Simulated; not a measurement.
**CHN (hydrogen isocyanide): search for lower mean-field states**

The task is a search for lower mean-field states, for CHN (hydrogen isocyanide).

All numbers are computed with an electronic-structure code, driven from Python. Level of theory: Hartree-Fock/6-31G*.

**Experimental background.**

Gas-phase spectroscopy underlies a compiled structure with an N–H length of 98.6 pm and an N–C length of 117.2 pm, both labelled equilibrium values [1]. A second compilation gives 0.994 Å and 1.169 Å [2]. The second pair is the better reference for an equilibrium geometry, because the first, despite its label, is probably a substitution structure.

Time-resolved infrared emission, recorded after photolysis of methyl cyanoformate at 193 nm in argon buffer gas, shows a weak band near 3650 cm⁻¹, tentatively assigned to the N–H stretch of HNC. The band emerged only when the spectra were reconstructed to reduce noise [4].

Infrared absorption by circumstellar gas around V4334 Sgr, observed with Spitzer at low resolution, has an HNC feature at 21.61 μm [5]. Its wavelength fits the bending fundamental.

Matrix infrared spectroscopy at 5 K places the N–C stretch at 2027.6 cm⁻¹ for HNC formed from HCN in solid argon. A site variant lies a few cm⁻¹ lower and weakens on annealing [6]. These positions include the shift due to the argon host.

Compiled electronic data for the gas-phase molecule give a first ionisation energy of 12.5 ± 0.1 eV [3] and a dipole moment of 3.05 D [7]. The ionisation energy is outdated: later photoelectron work puts the adiabatic value lower, at roughly 12 eV.

Anharmonicity places the stretching fundamentals below the harmonic wavenumbers, by roughly 5% for N–H and roughly 2% for N–C.

Sources

[1] a printed reference work, on molecular orbital theory and small molecule structures
[2] a printed reference work, on calculated and experimental geometries of small molecules
[3] a printed reference work, on gas-phase proton affinities and ionisation energies
[4] "Predissociation of methyl cyanoformate: The HCN and HNC channels" (2016, arXiv:1606.06230)
[5] "The infrared view of dust and molecules around V4334 Sgr (Sakurai's Object): a 20-year retrospective" (2020, arXiv:2002.00907)
[6] "Cyanides, Isocyanides, and Hydrides of Zn, Cd and Hg from Metal Atom and HCN Reactions: Matrix Infrared Spectra and Electronic Structure Calculations" (2021, doi:10.1002/cphc.202100011)
[7] a printed reference work, on electric dipole moments of small molecules

The runs below aren't set against these values.

### Step 1. The system

Bond lengths: C1–N2 1.170 Å, N2–H3 1.019 Å. Angles: C1–N2–H3 180.0°.

No structure file is read: the coordinates are typed or built in the script.

### Step 2. Script

The input, states.py:

```python
# -*- coding: utf-8 -*-
"""Restricted and unrestricted solutions of CHN, stretched and not."""

import dft as az
import numpy as np

geometry_ang = [
    ("C", (1.1035, 0.1894, 0.0)),
    ("N", (-0.0497, -0.0085, 0.0)),
    ("H", (-1.0538, -0.1809, 0.0)),
]
molecule = az.Crystal.molecule()
for symbol, xyz in geometry_ang:
    molecule = molecule.atom(symbol, xyz)
symbols = [site.symbol for site in molecule.cartesian_sites]

start = np.array([site.position_ang for site in molecule.cartesian_sites])
for factor in [1.0, 1.3]:
    xyz = (start - start.mean(axis=0)) * factor
    scaled = az.Crystal.molecule()
    for symbol, place in zip(symbols, xyz):
        scaled = scaled.atom(symbol, place.tolist())
    base = (
        scaled.calculation()
        .basis(gaussian="6-31G*")
        .functional("hf")
        .spin("collinear")
    )
    for search in ("off", "standard"):
        try:
            report = base.scf(lower_state_search=search).run(threads=1, pin="off").report
        except az.DftError as error:
            print(f"x{factor} search {search}: {type(error).__name__}")
            continue
        state = report["mean_field"]["state"]
        print(f"all distances x{factor}, search {search:8s} E = {report['free_energy_ev']:.5f} eV  <S^2> = {abs(state['spin_squared']):.3f}  other states met: {len(report['mean_field']['others'])}")
```

### Step 3. Running it

The run is started by

```
python states.py
```

Standard output:

```text
all distances x1.0, search off      E = -2526.67675 eV  <S^2> = 0.000  other states met: 0
all distances x1.0, search standard E = -2526.67675 eV  <S^2> = 0.000  other states met: 0
all distances x1.3, search off      E = -2520.59470 eV  <S^2> = 0.000  other states met: 0
all distances x1.3, search standard E = -2521.55629 eV  <S^2> = 1.148  other states met: 5
```

Wall time 7.5 s (1 thread of Intel Xeon at 2.50GHz (Skylake/Cascade Lake), shared host); peak memory 0.15 GiB.

### Step 4. What each run gave

The 4 runs, in the order started:

```
run    search  energy from run 2 (eV)  <S²>  SCF cycles  CPU time (s)
  1       off                  0.0000  0.00          11          0.35
  2  standard                  0.0000  0.00          11          0.41
  3       off                  6.0821  0.00          21          0.38
  4  standard                  5.1205  1.15         139           1.7
```

### Step 5. Outcome

```
                       quantity                              value
lower state found by the search  0.962 eV lower at distances × 1.3
                  runs compared                                  4
```

**Reading.** Where bonds are stretched, a single start can end above the lowest mean-field state, which breaks spin symmetry. All 4 runs converged (11 to 139 cycles). What to keep in mind:
- Total energies depend on the basis set; only differences at equal settings carry meaning.
- The count of other states can hold repeated and symmetry-equivalent ends of the search; scaling all distances is a test, and for more than two atoms no physical path.
- The structure is a rough, unrelaxed start.
- The expectation value of S² is noticeably off S(S+1) in at least one run, so that state is spin-contaminated.
